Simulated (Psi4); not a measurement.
# NO2 (nitrogen dioxide): UPBE0/pcseg-0 (sweep point 1)

What is the vertical ionisation energy of NO2 (nitrogen dioxide) at UPBE0/pcseg-0 (sweep point 1)? 

The results are computed with Psi4 1.11.

**Experimental background.**

Nitrogen dioxide is a bent molecule. In the gas phase, a compiled structure gives an N–O bond length of 1.188 ± 0.005 Å and an O–N–O angle of 134.10 ± 0.25° [4].

Its compiled enthalpy of formation from the elements, for the ideal gas at 0 K, is 8.59 ± 0.2 kcal/mol [1]. At 298 K, reference works give 34.23 ± 0.5 kJ/mol [2] and 7.93 kcal/mol [3]. The second of these is about 33 kJ/mol, so the two differ by roughly 1 kJ/mol, more than the uncertainty attached to the first. The molar heat capacity of the gas at constant volume is listed as 6.9 cal/(mol K) at room temperature [8].

The first adiabatic ionisation energy is 9.586 ± 0.002 eV [6] and the electron affinity 2.273 eV [7], both compiled values. The gas-phase proton affinity is tabulated as 591.0 kJ/mol [5]. For the oxygen 1s level, a compilation of gas-phase photoelectron data gives a binding energy of 541.3 eV [11].

The permanent electric dipole moment is listed as 0.316 × 10⁻¹⁸ esu cm, and the mean polarisability volume as 30.2 × 10⁻²⁵ cm³ [9].

In the near infrared, the ν₁+3ν₃ combination band of the main isotopologue, ¹⁶O¹⁴N¹⁶O, is centred at 5984.7 cm⁻¹, a value quoted from earlier work [10]. The same band of ¹⁸O¹⁴N¹⁸O was first observed at 5854 cm⁻¹, with a Fourier-transform spectrometer coupled to an optical cavity that lengthens the absorption path [10]. That measurement was made at room temperature on a gas mixture at a total pressure of 8.2 mbar, prepared by oxygen exchange between NO₂ and H₂¹⁸O [10]. Replacing both oxygen atoms thus lowers the band centre by about 131 cm⁻¹. Because of anharmonicity, both centres lie below the corresponding sums of harmonic wavenumbers.

Sources

[1] a printed reference work, on enthalpies of formation of small gas molecules
[2] a printed reference work, on thermodynamic properties of minerals and nitrogen compounds
[3] a printed reference work, on thermochemical properties of nickel, niobium and nitrogen compounds
[4] a printed reference work, on bond lengths and angles of inorganic molecules
[5] a printed reference work, on gas-phase proton affinities and ionisation energies
[6] a printed reference work, on ionisation energies of gas-phase atoms and small molecules
[7] a printed reference work, on electron affinities and ionization of atoms and molecules
[8] a printed reference work, on kinetic theory and specific heats of gases
[9] a printed reference work, on physical properties of adsorbate gases and vapors
[10] "Experimental observation of the ν1+3ν3 combination bands of 16O14N18O and 18O14N18O in the near infrared spectral region" (2024, doi:10.1016/j.heliyon.2024.e24853)
[11] a printed reference work, on core-level binding energies from photoelectron spectroscopy

This is context; the session makes no direct comparison.

## 1. The system as given

The species is NO2 (3 atoms), meant as a doublet with charge 0. SMILES: `[O]N=O`. The shape is that of a PBE0-D4/def2-TZVP optimisation.

Bond lengths: O1–N2 1.183 Å, N2–O3 1.183 Å. Angles: O1–N2–O3 134.8°.

## 2. The energy at UPBE0/pcseg-0 (sweep point 1)

Contents of input.in:

```
memory 1600 MB

molecule mol {
  0 2
  O      0.209760    -1.082190     0.000620
  N     -0.265470    -0.009110    -0.145890
  O      0.055690     1.091300     0.145270
  symmetry c1
}

set globals {
  basis                pcseg-0
  reference            uks
  puream               true
  scf_type             pk
  dft_radial_points    99
  dft_spherical_points 590
  maxiter              100
}

energy("pbe0")
```

The run is started by

```
$ psi4 -i input.in -o input.out -n 1
```

input.out, shortened:

```text
[...]
  Running in c1 symmetry.
[...]
  Nuclear repulsion =   65.620562169471711
[...]
  Multiplicity = 2
[...]
  Nalpha       = 12
  Nbeta        = 11
[...]
    Number of basis functions: 27
[...]
   @UKS iter   1:  -204.14196435483007    7.72419e-02   1.79418e-02 DIIS/ADIIS
[...]
   @UKS iter   9:  -204.22895690353539   -2.17739e-09   2.19026e-07 DIIS
[...]
   @S^2 Observed:                7.527703213E-01
[...]
    Orbital Energies [Eh]
    ---------------------
    Alpha Occupied:
       1A    -19.342088     2A    -19.342046     3A    -14.647373
       4A     -1.384519     5A     -1.223792     6A     -0.692907
       7A     -0.623218     8A     -0.620775     9A     -0.592984
      10A     -0.412339    11A     -0.404310    12A     -0.302199
    Alpha Virtual:
      13A     -0.093635    14A      0.223027    15A      0.453972
      16A      0.549283    17A      0.982858    18A      0.984348
      19A      1.008111    20A      1.100010    21A      1.114356
      22A      1.379584    23A      1.423642    24A      1.467261
      25A      1.506125    26A      1.686392    27A      1.702740
[...]
  @UKS Final Energy:  -204.22895690353539
   => Energetics <=
    Nuclear Repulsion Energy =             65.6205621694717109
    One-Electron Energy =                -408.2592448589672358
    Two-Electron Energy =                 156.3653837954288406
    DFT Exchange-Correlation Energy =     -17.9556580094687348
    Empirical Dispersion Energy =           0.0000000000000000
    VV10 Nonlocal Energy =                  0.0000000000000000
    Total Energy =                       -204.2289569035353907
[...]
 Multipole Moments:
 ------------------------------------------------------------------------------------
     Multipole            Electronic (a.u.)      Nuclear  (a.u.)        Total (a.u.)
 ------------------------------------------------------------------------------------
 L = 1.  Multiply by 2.5417464519 to convert [e a0] to [Debye]
 Dipole X            :         -0.1150545            0.0022473           -0.1128072
 Dipole Y            :         -0.0034815            0.0000679           -0.0034136
 Dipole Z            :         -0.0000000            0.0000000           -0.0000000
 Magnitude           :                                                    0.1128588
[...]
```

Wall time 6.3 s (1 thread of Intel Xeon at 2.70GHz, shared host); peak memory 0.32 GiB.

## 3. The singlet cation

Contents of input.inp:

```
memory 1.6 GB

molecule {
  1 1
  O      0.209760    -1.082190     0.000620
  N     -0.265470    -0.009110    -0.145890
  O      0.055690     1.091300     0.145270
  symmetry c1
}

set {
  puream true
  scf_type pk
  dft_radial_points 99
  dft_spherical_points 590
}

energy("pbe0/pcseg-0")
```

The run is started by

```
$ psi4 input.inp input.out -n 1
```

input.out, shortened:

```text
[...]
  Running in c1 symmetry.
[...]
  Nuclear repulsion =   65.620562169471711
[...]
  Multiplicity = 1
[...]
  Nalpha       = 11
  Nbeta        = 11
[...]
    Number of basis functions: 27
[...]
   @RKS iter   1:  -203.64037883731757    5.78827e-01   2.19352e-02 DIIS/ADIIS
[...]
   @RKS iter   9:  -203.79196851120989   -4.87375e-10   1.78632e-08 DIIS
[...]
    Orbital Energies [Eh]
    ---------------------
    Doubly Occupied:
       1A    -19.781429     2A    -19.781396     3A    -15.086745
       4A     -1.785363     5A     -1.627627     6A     -1.059104
       7A     -1.002741     8A     -0.993293     9A     -0.962418
      10A     -0.784164    11A     -0.774179
[...]
  @RKS Final Energy:  -203.79196851120989
   => Energetics <=
    Nuclear Repulsion Energy =             65.6205621694717109
    One-Electron Energy =                -399.0077601012347941
    Two-Electron Energy =                 147.1538926464627082
    DFT Exchange-Correlation Energy =     -17.5586632259095303
    Empirical Dispersion Energy =           0.0000000000000000
    VV10 Nonlocal Energy =                  0.0000000000000000
    Total Energy =                       -203.7919685112098875
[...]
 Multipole Moments:
 ------------------------------------------------------------------------------------
     Multipole            Electronic (a.u.)      Nuclear  (a.u.)        Total (a.u.)
 ------------------------------------------------------------------------------------
 L = 1.  Multiply by 2.5417464519 to convert [e a0] to [Debye]
 Dipole X            :         -0.2484618            0.0022473           -0.2462145
 Dipole Y            :         -0.0075085            0.0000679           -0.0074406
 Dipole Z            :         -0.0000000            0.0000000           -0.0000000
 Magnitude           :                                                    0.2463269
[...]
```

Run time: 5.1 s. Hardware: 1 thread of Intel Xeon at 2.70GHz, shared host; peak memory 0.32 GiB.

## 4. Outcome

At UPBE0/pcseg-0 (sweep point 1):

| quantity | value |
| --- | --- |
| doublet NO2: total energy | -204.22896 Eh |
| doublet NO2: dipole moment | 0.29 D |
| doublet NO2: HOMO energy (highest over α and β) | -8.22 eV |
| doublet NO2: LUMO energy (lowest over α and β) | -3.72 eV |
| doublet NO2: ⟨S²⟩ | 0.753 |
| singlet cation: total energy | -203.79197 Eh |
| singlet cation: HOMO energy | -21.07 eV |
| singlet cation: LUMO energy | -15.54 eV |
| singlet cation: HOMO–LUMO gap | 5.53 eV |
| vertical ionisation energy (to the singlet cation) | 11.891 eV |

What this shows: Removing an electron at fixed nuclei costs 11.89 eV (274 kcal/mol). Only the singlet of the ionised species was computed; a triplet could lie lower.
